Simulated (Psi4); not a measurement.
**CaH (SMILES [CaH]) at UBLYP/def2-TZVPP**

What is the energy change on altering one bond length of CaH at UBLYP/def2-TZVPP? 

The results are computed with Psi4 1.11.

**What is known from experiment.**

**Q: Where do the lowest electronic transitions lie?**
A: Laser-induced fluorescence on a cryogenic buffer-gas beam puts the 0-0 line to $A\,^2\Pi_{1/2}$ ($J'=1/2$) at $431.274552$ THz and that to $B\,^2\Sigma^+$ ($N'=0$) at $472.026689$ THz, each within $0.00006$ THz [1]. Both are single lines from the $N''=1$, $J''=3/2$, $F''=2$ level of $X\,^2\Sigma^+$, with the hyperfine structure of the upper states unresolved [1]. They are therefore not band origins.

**Q: What are the vibrational spacings?**
A: Differences between lines of the same experiment give $37.7718$ THz for $v=0$ to $1$ in the ground state and $36.6249$ THz for $v=1$ to $2$, both at $N=1$ [1]. The $v=0$ to $1$ spacing is $38.8393$ THz in $A\,^2\Pi_{1/2}$ and $37.3022$ THz in $B\,^2\Sigma^+$ [1]. A compiled harmonic frequency for the ground state of $^{40}\mathrm{Ca}^{1}\mathrm{H}$ is $1299\ \mathrm{cm^{-1}}$ [3]. This is the number to set beside a harmonic calculation, since anharmonicity lowers the first measured spacing by about $40\ \mathrm{cm^{-1}}$.

**Q: What is known of the geometry?**
A: The compiled equilibrium bond length, from molecular spectroscopy, is $2.0020$ Å [3]. Millimetre-wave absorption, on metal vapour reacted with hydrogen atoms, gives a compiled rotational constant $B_0 = 126.7729$ GHz for the main isotopologue [4]. $B_0$ includes zero-point motion and lies about 1% below the constant of the equilibrium structure.

**Q: What is the enthalpy of formation?**
A: Compiled values for the gas, formed from the elements, are $54.7$ kcal/mol at $298.15$ K and $55$ kcal/mol at 0 K [2].

**Q: What are the electron $g$ values?**
A: The compiled values are $g_\parallel - 2 = (13 \pm 4)\times10^{-4}$ and $g_\perp - 2 = (-34 \pm 4)\times10^{-4}$ [5]. They probably come from electron spin resonance of matrix-isolated molecules rather than of the free gas, so a small matrix shift may be included. They are counted from exactly 2, so a calculated shift from the free-electron value needs about $23\times10^{-4}$ added before comparison.

Sources

[1] "Probing the limits of optical cycling in a predissociative diatomic molecule" (2023, arXiv:2306.01184)
[2] a printed reference work, on thermochemical properties of cadmium and calcium compounds
[3] a printed reference work, on spectroscopic constants of diatomic molecules
[4] a printed reference work, on millimeter-wave rotational spectroscopy of metal-containing small molecules
[5] a printed reference work, on relativistic calculation of molecular electronic g-tensors

The runs below aren't set against these values.

## Step 1: The molecule

The species is CaH (2 atoms), meant as a doublet with charge 0. As SMILES, `[CaH]`. Geometry: relaxed at PBE0-D4/def2-TZVP.

Bond lengths: Ca1–H2 1.990 Å.

## Step 2: Energy and forces at UBLYP/def2-TZVPP

Contents of run.py:

```python
import psi4

psi4.set_memory('2200 MB')
psi4.set_num_threads(1)
psi4.core.set_output_file('psi4.out', False)

mol = psi4.geometry("""
0 2
Ca     0.00000000     0.00000000     0.03787011
H      0.00000000     0.00000000     3.79804715
units au
symmetry c1
no_reorient
no_com
""")

psi4.set_options({
    'reference': 'uks',
    'puream': True,
    'e_convergence': 1e-09,
    'd_convergence': 1e-08,
    'scf_type': 'pk',
    'dft_radial_points': 99,
    'dft_spherical_points': 590,
    'maxiter': 100,
})

energy_value, wavefunction = psi4.gradient("blyp/def2-TZVPP", return_wfn=True)
psi4.oeprop(wavefunction, "QUADRUPOLE", "MAYER_INDICES", "MULLIKEN_CHARGES")
print('gradient / Eh bohr^-1')
print(energy_value.np.round(6))
print(f'energy = {wavefunction.energy():.10f} Eh')
for k, v in sorted(psi4.core.scalar_variables().items()):
    print(f'{k:45s} {v:18.10f}')
```

Started as:

```sh
$ python run.py
```

psi4.out:

```text
[...]
  Running in c1 symmetry.
[...]
  Nuclear repulsion =    5.318898495268723
[...]
  Multiplicity = 2
[...]
  Nalpha       = 11
  Nbeta        = 10
[...]
    Number of basis functions: 50
[...]
   @UKS iter   1:  -678.05790105899905   -1.85553e-01   5.60538e-03 ADIIS/DIIS
[...]
   @UKS iter  12:  -678.13215596079237   -1.13687e-12   3.57613e-09 DIIS
[...]
   @S^2 Observed:                7.509976906E-01
[...]
    Orbital Energies [Eh]
    ---------------------
    Alpha Occupied:
       1A   -144.419244     2A    -15.065960     3A    -12.276127
       4A    -12.276127     5A    -12.273682     6A     -1.679578
       7A     -1.002005     8A     -1.002005     9A     -0.992756
      10A     -0.196249    11A     -0.119522
    Alpha Virtual:
      12A     -0.058027    13A     -0.058027    14A     -0.051468
      15A     -0.051468    16A     -0.050024    17A     -0.032868
      18A     -0.032868    19A      0.041062    20A      0.055740
      21A      0.083457    22A      0.083457    23A      0.127713
      24A      0.148386    25A      0.148386    26A      0.153510
[...]
  @UKS Final Energy:  -678.13215596079237
   => Energetics <=
    Nuclear Repulsion Energy =              5.3188984952687228
    One-Electron Energy =                -938.5662897814272583
    Two-Electron Energy =                 291.5571132874645173
    DFT Exchange-Correlation Energy =     -36.4418779620983244
    Empirical Dispersion Energy =           0.0000000000000000
    VV10 Nonlocal Energy =                  0.0000000000000000
    Total Energy =                       -678.1321559607923746
[...]
  -Total Gradient:
     Atom            X                  Y                   Z
    ------   -----------------  -----------------  -----------------
       1        0.000000000001    -0.000000000000     0.000316878593
       2        0.000000000000     0.000000000000    -0.000316512480
[...]
 Multipole Moments:
 ------------------------------------------------------------------------------------
     Multipole            Electronic (a.u.)      Nuclear  (a.u.)        Total (a.u.)
 ------------------------------------------------------------------------------------
 L = 1.  Multiply by 2.5417464519 to convert [e a0] to [Debye]
 Dipole X            :         -0.0000000            0.0000000           -0.0000000
 Dipole Y            :         -0.0000000            0.0000000           -0.0000000
 Dipole Z            :         -5.6089062            4.5554493           -1.0534568
 Magnitude           :                                                    1.0534568
 L = 2.  Multiply by 1.3450342976 to convert [e a0^2] to [Debye ang]
 Quadrupole XX       :        -15.3179303            0.0000000          -15.3179303
 Quadrupole XY       :         -0.0000000            0.0000000           -0.0000000
[...]
  Mulliken Charges: (a.u.)
   Center  Symbol    Alpha    Beta     Spin     Total
       1    CA    10.28551  9.39997  0.88555  0.31452
       2     H     0.71449  0.60003  0.11445 -0.31452
   Total alpha = 11.00000, Total beta = 10.00000, Total charge =  0.00000
  Mayer Bond Indices:
  Total Bond Index:
  Irrep: 1 Size: 2 x 2
                 1                   2
[...]
```

On the terminal:

```text
gradient / Eh bohr^-1
[[ 0.       -0.        0.000317]
 [ 0.        0.       -0.000317]]
energy = -678.1321559608 Eh
CURRENT ENERGY                                   -678.1321559608
CURRENT REFERENCE ENERGY                         -678.1321559608
DD SOLVATION ENERGY                                 0.0000000000
DFT FUNCTIONAL TOTAL ENERGY                      -678.1321559608
DFT TOTAL ENERGY                                 -678.1321559608
DFT VV10 ENERGY                                     0.0000000000
DFT XC ENERGY                                     -36.4418779621
GRID ELECTRONS ALPHA                               11.0000001749
GRID ELECTRONS BETA                                10.0000001261
GRID ELECTRONS TOTAL                               21.0000003010
NUCLEAR REPULSION ENERGY                            5.3188984953
ONE-ELECTRON ENERGY                              -938.5662897814
PCM POLARIZATION ENERGY                             0.0000000000
PE ENERGY                                           0.0000000000
SCF ITERATION ENERGY                             -678.1321559608
SCF ITERATIONS                                     12.0000000000
SCF TOTAL ENERGY                                 -678.1321559608
TWO-ELECTRON ENERGY                               291.5571132875
XC GRID RADIAL POINTS                              99.0000000000
XC GRID SPHERICAL POINTS                          590.0000000000
XC GRID TOTAL POINTS                           110878.0000000000
```

Wall time 13 s (1 thread of Intel Xeon at 2.50GHz (Skylake/Cascade Lake), shared host); peak memory 0.39 GiB.

## Step 3: The distorted shape

Contents of cah.inp:

```
memory 2.2 GB

molecule geom {
  0 2
  Ca     0.000000     0.000000    -0.974860
  H      0.000000     0.000000     2.009840
  symmetry c1
}

set basis def2-TZVPP
set reference uks
set puream true
set e_convergence 1e-09
set d_convergence 1e-08
set scf_type pk
set dft_radial_points 99
set dft_spherical_points 590
set maxiter 100

energy_value, wavefunction = gradient("blyp", return_wfn=True)
oeprop(wavefunction, "LOWDIN_CHARGES", "DIPOLE", "MAYER_INDICES")
```

Started as:

```sh
$ psi4 -i cah.inp -o cah.out -n 1
```

cah.out:

```text
[...]
  Running in c1 symmetry.
[...]
  Nuclear repulsion =    3.545932325995912
[...]
  Multiplicity = 2
[...]
  Nalpha       = 11
  Nbeta        = 10
[...]
    Number of basis functions: 50
[...]
   @UKS iter   1:  -678.00317513765833   -1.75231e-01   4.85205e-03 ADIIS/DIIS
[...]
   @UKS iter  15:  -678.09355967831686   -2.25100e-11   5.32194e-09 DIIS
[...]
   @S^2 Observed:                7.658315564E-01
[...]
    Orbital Energies [Eh]
    ---------------------
    Alpha Occupied:
       1A   -144.469973     2A    -15.120188     3A    -12.329549
       4A    -12.329549     5A    -12.328546     6A     -1.728347
       7A     -1.047186     8A     -1.047186     9A     -1.043205
      10A     -0.186935    11A     -0.140554
    Alpha Virtual:
      12A     -0.081964    13A     -0.081964    14A     -0.078834
      15A     -0.078834    16A     -0.076183    17A     -0.053542
      18A     -0.053542    19A     -0.002085    20A      0.038425
      21A      0.074653    22A      0.074653    23A      0.076662
      24A      0.130796    25A      0.130796    26A      0.135163
[...]
  @UKS Final Energy:  -678.09355967831686
   => Energetics <=
    Nuclear Repulsion Energy =              3.5459323259959121
    One-Electron Energy =                -934.1024860824420557
    Two-Electron Energy =                 288.8109402737965183
    DFT Exchange-Correlation Energy =     -36.3479461956671841
    Empirical Dispersion Energy =           0.0000000000000000
    VV10 Nonlocal Energy =                  0.0000000000000000
    Total Energy =                       -678.0935596783168648
[...]
  -Total Gradient:
     Atom            X                  Y                   Z
    ------   -----------------  -----------------  -----------------
       1        0.000000000000    -0.000000000000    -0.021433074589
       2        0.000000000000     0.000000000000     0.021433132142
[...]
 Multipole Moments:
 ------------------------------------------------------------------------------------
     Multipole            Electronic (a.u.)      Nuclear  (a.u.)        Total (a.u.)
 ------------------------------------------------------------------------------------
 L = 1.  Multiply by 2.5417464519 to convert [e a0] to [Debye]
 Dipole X            :         -0.0000000            0.0000000           -0.0000000
 Dipole Y            :         -0.0000000            0.0000000           -0.0000000
 Dipole Z            :         -4.3904488            2.7266408           -1.6638079
 Magnitude           :                                                    1.6638079
[...]
```

Wall time 15 s (1 thread of Intel Xeon at 2.50GHz (Skylake/Cascade Lake), shared host); peak memory 0.38 GiB.

## Step 4: What came out

At UBLYP/def2-TZVPP:

| quantity | value |
| --- | --- |
| first shape: total energy | -678.13216 Eh |
| first shape: dipole moment | 2.68 D |
| first shape: HOMO energy (highest over α and β) | -3.25 eV |
| first shape: LUMO energy (lowest over α and β) | -2.56 eV |
| first shape: ⟨S²⟩ | 0.751 |
| first shape: largest force on an atom | 0.016 eV/Å |
| distorted shape: total energy | -678.09356 Eh |
| distorted shape: dipole moment | 4.23 D |
| distorted shape: HOMO energy (highest over α and β) | -3.82 eV |
| distorted shape: LUMO energy (lowest over α and β) | -3.14 eV |
| distorted shape: ⟨S²⟩ | 0.766 |
| distorted shape: largest force on an atom | 1.102 eV/Å |
| energy change with the Ca1–H2 bond stretched from 1.990 to 2.985 Å | 1.050 eV |

What this shows: With the Ca1–H2 bond stretched from 1.990 to 2.985 Å the energy rises by 1.05 eV (101 kJ/mol).
